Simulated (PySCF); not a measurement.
# LiI (Lithium Iodide): r2SCAN/STO-3G

Aim: the vertical singlet–triplet gap of LiI (Lithium Iodide) at r2SCAN/STO-3G, from 2 runs. The job is set up through a Python script.

Program for the calculation: PySCF 2.14.0.

18 further runs of the same task are left out: 5 that didn't finish, 13 set aside as unsound or not needed.

**What is known from experiment.**

Lithium iodide, free LiI molecule

The values below are compiled reference values for the diatomic molecule in the gas phase, not for the rock-salt solid. In the $X\,^1\Sigma^+$ ground state the equilibrium bond length from molecular spectroscopy is $2.392$ Å [2], given elsewhere as $2.39$ Å [3]. The rotational constant $B_e$ is $0.4432\ \mathrm{cm^{-1}}$ [2], which matches this bond length for $^{7}\mathrm{Li}^{127}\mathrm{I}$.

The harmonic wavenumber $\omega_e$ is $498.2\ \mathrm{cm^{-1}}$ [2], and the stretching wavenumber of $498\ \mathrm{cm^{-1}}$ tabulated elsewhere [1] is the same harmonic constant, not the observed fundamental. A calculated harmonic value compares directly with $\omega_e$; anharmonicity puts the observed fundamental lower, by roughly $7\ \mathrm{cm^{-1}}$.

For the electric dipole moment, the tabulated values are $7.39$ D [3], $7.428$ D [4] and $7.43$ D [5], a spread of about $0.04$ D. The lowest appears to be the dipole moment at the equilibrium bond length, whereas the other two correspond to the vibrational ground state, so the difference is largely one of definition.

The bond dissociation energy is $347\ \mathrm{kJ\,mol^{-1}}$ [6]. Spin-orbit coupling matters here, because it lowers the ground level of the free iodine atom much more than it lowers the closed-shell molecule. A calculation that omits it therefore overestimates the dissociation energy, by roughly $30\ \mathrm{kJ\,mol^{-1}}$. Zero-point vibration makes the dissociation energy at absolute zero smaller than the static well depth by a further $3\ \mathrm{kJ\,mol^{-1}}$ or so.

The nuclear quadrupole coupling constant $eqQ$ of $^{127}\mathrm{I}$ is tabulated as $-198.2$ MHz [8], and its magnitude as $198.15$ MHz [7]. Both are old values, and later measurements give a slightly smaller magnitude, by roughly 2 %, so these values should not be used to judge a calculated electric field gradient more closely than that.

Sources

[1] a printed reference work, on vibrational frequencies versus valence and coordination number
[2] a printed reference work, on spectroscopic constants of diatomic molecules
[3] a printed reference work, on thermodynamic properties and molecular dipole moments tables
[4] a printed reference work, on electric dipole moments of small molecules
[5] a printed reference work, on bond lengths and dipole moments of small molecules
[6] a printed reference work, on melting points, boiling points and bond dissociation energies
[7] a printed reference work, on nuclear quadrupole coupling in diatomic halides
[8] a printed reference work, on nuclear quadrupole coupling constants in molecules

This is context; the session makes no direct comparison.

**1. Starting point**

The species is LiI (2 atoms), meant as a singlet with charge 0. As SMILES, `[Li][I]`. Geometry: the measured bond length.

Bond lengths: Li1–I2 2.392 Å.

**2. A single-point energy at r2SCAN/STO-3G**

job.py

```python
from pyscf import gto, dft

mol = gto.Mole()
mol.atom = '''
Li     0.000000     0.000000     0.000000
I      0.000000     0.000000     4.520081
'''
mol.unit = 'bohr'
mol.basis = 'sto-3g'
mol.spin = 0
mol.verbose = 4
mol.max_memory = 1860
mol.build()

mf = dft.RKS(mol, xc='r2scan')
mf.grids.level = 5
mf.conv_tol = 1e-10
mf.kernel()
if not mf.converged:
    mf = mf.newton().run(mf.mo_coeff, mf.mo_occ)

e_final = mf.e_tot
print('Final energy', e_final)
```

The run is started by

```bash
$ OMP_NUM_THREADS=1 python job.py
```

Output:

```text
PySCF version 2.14.0

[INPUT] num. atoms = 2
[INPUT] num. electrons = 56
[INPUT] charge = 0
[INPUT] spin (= nelec alpha-beta = 2S) = 0
[INPUT] symmetry False subgroup None
[INPUT] Mole.unit = bohr
[INPUT] Symbol           X                Y                Z      unit          X                Y                Z       unit  Magmom
[INPUT]  1 Li     0.000000000000   0.000000000000   0.000000000000 AA    0.000000000000   0.000000000000   0.000000000000 Bohr   0.0
[INPUT]  2 I      0.000000000000   0.000000000000   2.391923856712 AA    0.000000000000   0.000000000000   4.520081000000 Bohr   0.0

nuclear repulsion = 35.1763607776055
number of shells = 14
number of NR pGTOs = 96
number of NR cGTOs = 32
basis = sto-3g
ecp = {}

******** <class 'pyscf.dft.rks.RKS'> ********
method = RKS
initial guess = minao
damping factor = 0
level_shift factor = 0
DIIS = <class 'pyscf.scf.diis.CDIIS'>
diis_start_cycle = 1
diis_space = 8
diis_damp = 0
SCF conv_tol = 1e-10
SCF conv_tol_grad = None
SCF max_cycles = 50
direct_scf = True
direct_scf_tol = 1e-13
XC library pyscf.dft.libxc version 7.0.0
    S. Lehtola, C. Steigemann, M. J.T. Oliveira, and M. A.L. Marques.,  SoftwareX 7, 1–5 (2018)
XC functionals = r2scan
    J. W. Furness, A. D. Kaplan, J. Ning, J. P. Perdew, and J. Sun.,  J. Phys. Chem. Lett. 11, 8208-8215 (2020)
    J. W. Furness, A. D. Kaplan, J. Ning, J. P. Perdew, and J. Sun.,  J. Phys. Chem. Lett. 11, 9248-9248 (2020)
    J. W. Furness, A. D. Kaplan, J. Ning, J. P. Perdew, and J. Sun.,  J. Phys. Chem. Lett. 11, 8208-8215 (2020)
    J. W. Furness, A. D. Kaplan, J. Ning, J. P. Perdew, and J. Sun.,  J. Phys. Chem. Lett. 11, 9248-9248 (2020)
radial grids:
    Treutler-Ahlrichs [JCP 102, 346 (1995); DOI:10.1063/1.469408] (M4) radial grids

becke partition: Becke, JCP 88, 2547 (1988); DOI:10.1063/1.454033
pruning grids: <function nwchem_prune>
grids dens level: 5
symmetrized grids: False
atomic radii adjust function: <function treutler_atomic_radii_adjust>
small_rho_cutoff = 0
Set gradient conv threshold to 1e-05
Initial guess from minao.
tot grids = 88400
init E= -6838.91946140152
  HOMO = -0.574047315524452  LUMO = -0.180020753096671  gap/eV = 10.72201
cycle= 1 E= -6860.41288501177  delta_E= -21.5  |g|= 0.274  |ddm|= 1.44
  HOMO = -0.056944654351794  LUMO = -0.0175873328817496  gap/eV = 1.07097
cycle= 2 E= -6860.33330606259  delta_E= 0.0796  |g|= 0.521  |ddm|= 2.57
  HOMO = -0.131564774404726  LUMO = 0.00229263181703049  gap/eV = 3.64245
cycle= 3 E= -6860.50633347083  delta_E= -0.173  |g|= 0.0234  |ddm|= 1.43
  HOMO = -0.141125641504241  LUMO = -0.0166677220258862  gap/eV = 3.38667
cycle= 4 E= -6860.50690628107  delta_E= -0.000573  |g|= 0.00246  |ddm|= 0.105
  HOMO = -0.14221757102696  LUMO = -0.0165256653867015  gap/eV = 3.42025
cycle= 5 E= -6860.50691148629  delta_E= -5.21e-06  |g|= 6.73e-05  |ddm|= 0.00893
  HOMO = -0.142298549922728  LUMO = -0.0166194631624765  gap/eV = 3.41990
cycle= 6 E= -6860.5069114917  delta_E= -5.41e-09  |g|= 2.55e-06  |ddm|= 0.000306
  HOMO = -0.142298192942008  LUMO = -0.0166186326477294  gap/eV = 3.41992
cycle= 7 E= -6860.5069114917  delta_E= 9.09e-13  |g|= 2.89e-07  |ddm|= 1.14e-05
  HOMO = -0.142298463817584  LUMO = -0.0166187513634954  gap/eV = 3.41992
Extra cycle  E= -6860.5069114917  delta_E= 3.64e-12  |g|= 2.78e-07  |ddm|= 2.1e-06
converged SCF energy = -6860.5069114917
Final energy -6860.506911491695
```

Run time: 2.6 s. Hardware: 1 thread of Arm Neoverse V2, shared host; peak memory 0.22 GiB.

**3. The triplet at the same level**

input.py

```python
from pyscf import gto, dft

mol = gto.M(
    atom=[
    ('Li', (0.000000, 0.000000, 0.000000)),
    ('I', (0.000000, 0.000000, 2.391924)),
],
    basis='sto-3g',
    spin=2,
    max_memory=1860,
    verbose=3,
)

mf = dft.UKS(mol, xc='r2scan')
mf.grids.level = 5
mf.conv_tol = 1e-10
mf.kernel()
if not mf.converged:
    mf = mf.newton().run(mf.mo_coeff, mf.mo_occ)

e_final = mf.e_tot
print('Final energy', e_final)
```

The run is started by

```bash
$ OMP_NUM_THREADS=1 python input.py
```

Output:

```text
WARN: HOMO -0.180020752247533 >= LUMO -0.574047312086921

WARN: HOMO -0.0446723997592605 >= LUMO -0.19658430929824

WARN: HOMO -0.0275302933603399 >= LUMO -0.229539728907189

WARN: HOMO -0.0287795118856066 >= LUMO -0.227438624480548

WARN: HOMO -0.0286081576762617 >= LUMO -0.227584879243972

WARN: HOMO -0.0286148672943934 >= LUMO -0.227579685887457

WARN: HOMO -0.0286153619240112 >= LUMO -0.227578731333753

WARN: HOMO -0.0286153556855686 >= LUMO -0.227578746502559

converged SCF energy = -6860.3663105162  <S^2> = 2.0005177  2S+1 = 3.0003451
Final energy -6860.366310516197
```

It took 4.5 s on 1 thread of Arm Neoverse V2, shared host; peak memory 0.23 GiB.

**4. Outcome**

Level: r2SCAN/STO-3G.

```
                                        quantity           value
                           singlet: total energy  -6860.50691 Eh
                          singlet: dipole moment          4.37 D
                            singlet: HOMO energy        -3.87 eV
                            singlet: LUMO energy        -0.45 eV
                          singlet: HOMO–LUMO gap         3.42 eV
                           triplet: total energy  -6860.36631 Eh
                          triplet: dipole moment          5.69 D
     triplet: HOMO energy (highest over α and β)        -0.78 eV
                                   triplet: ⟨S²⟩           2.001
vertical energy of the triplet above the singlet        3.826 eV
```

At this shape the triplet lies 3.83 eV (88 kcal/mol) above the singlet. In a minimal basis such a difference can be off by several eV, whatever the method. Relativity is left out (singlet) although the molecule holds a heavy atom. Relativity is left out (triplet) although the molecule holds a heavy atom.
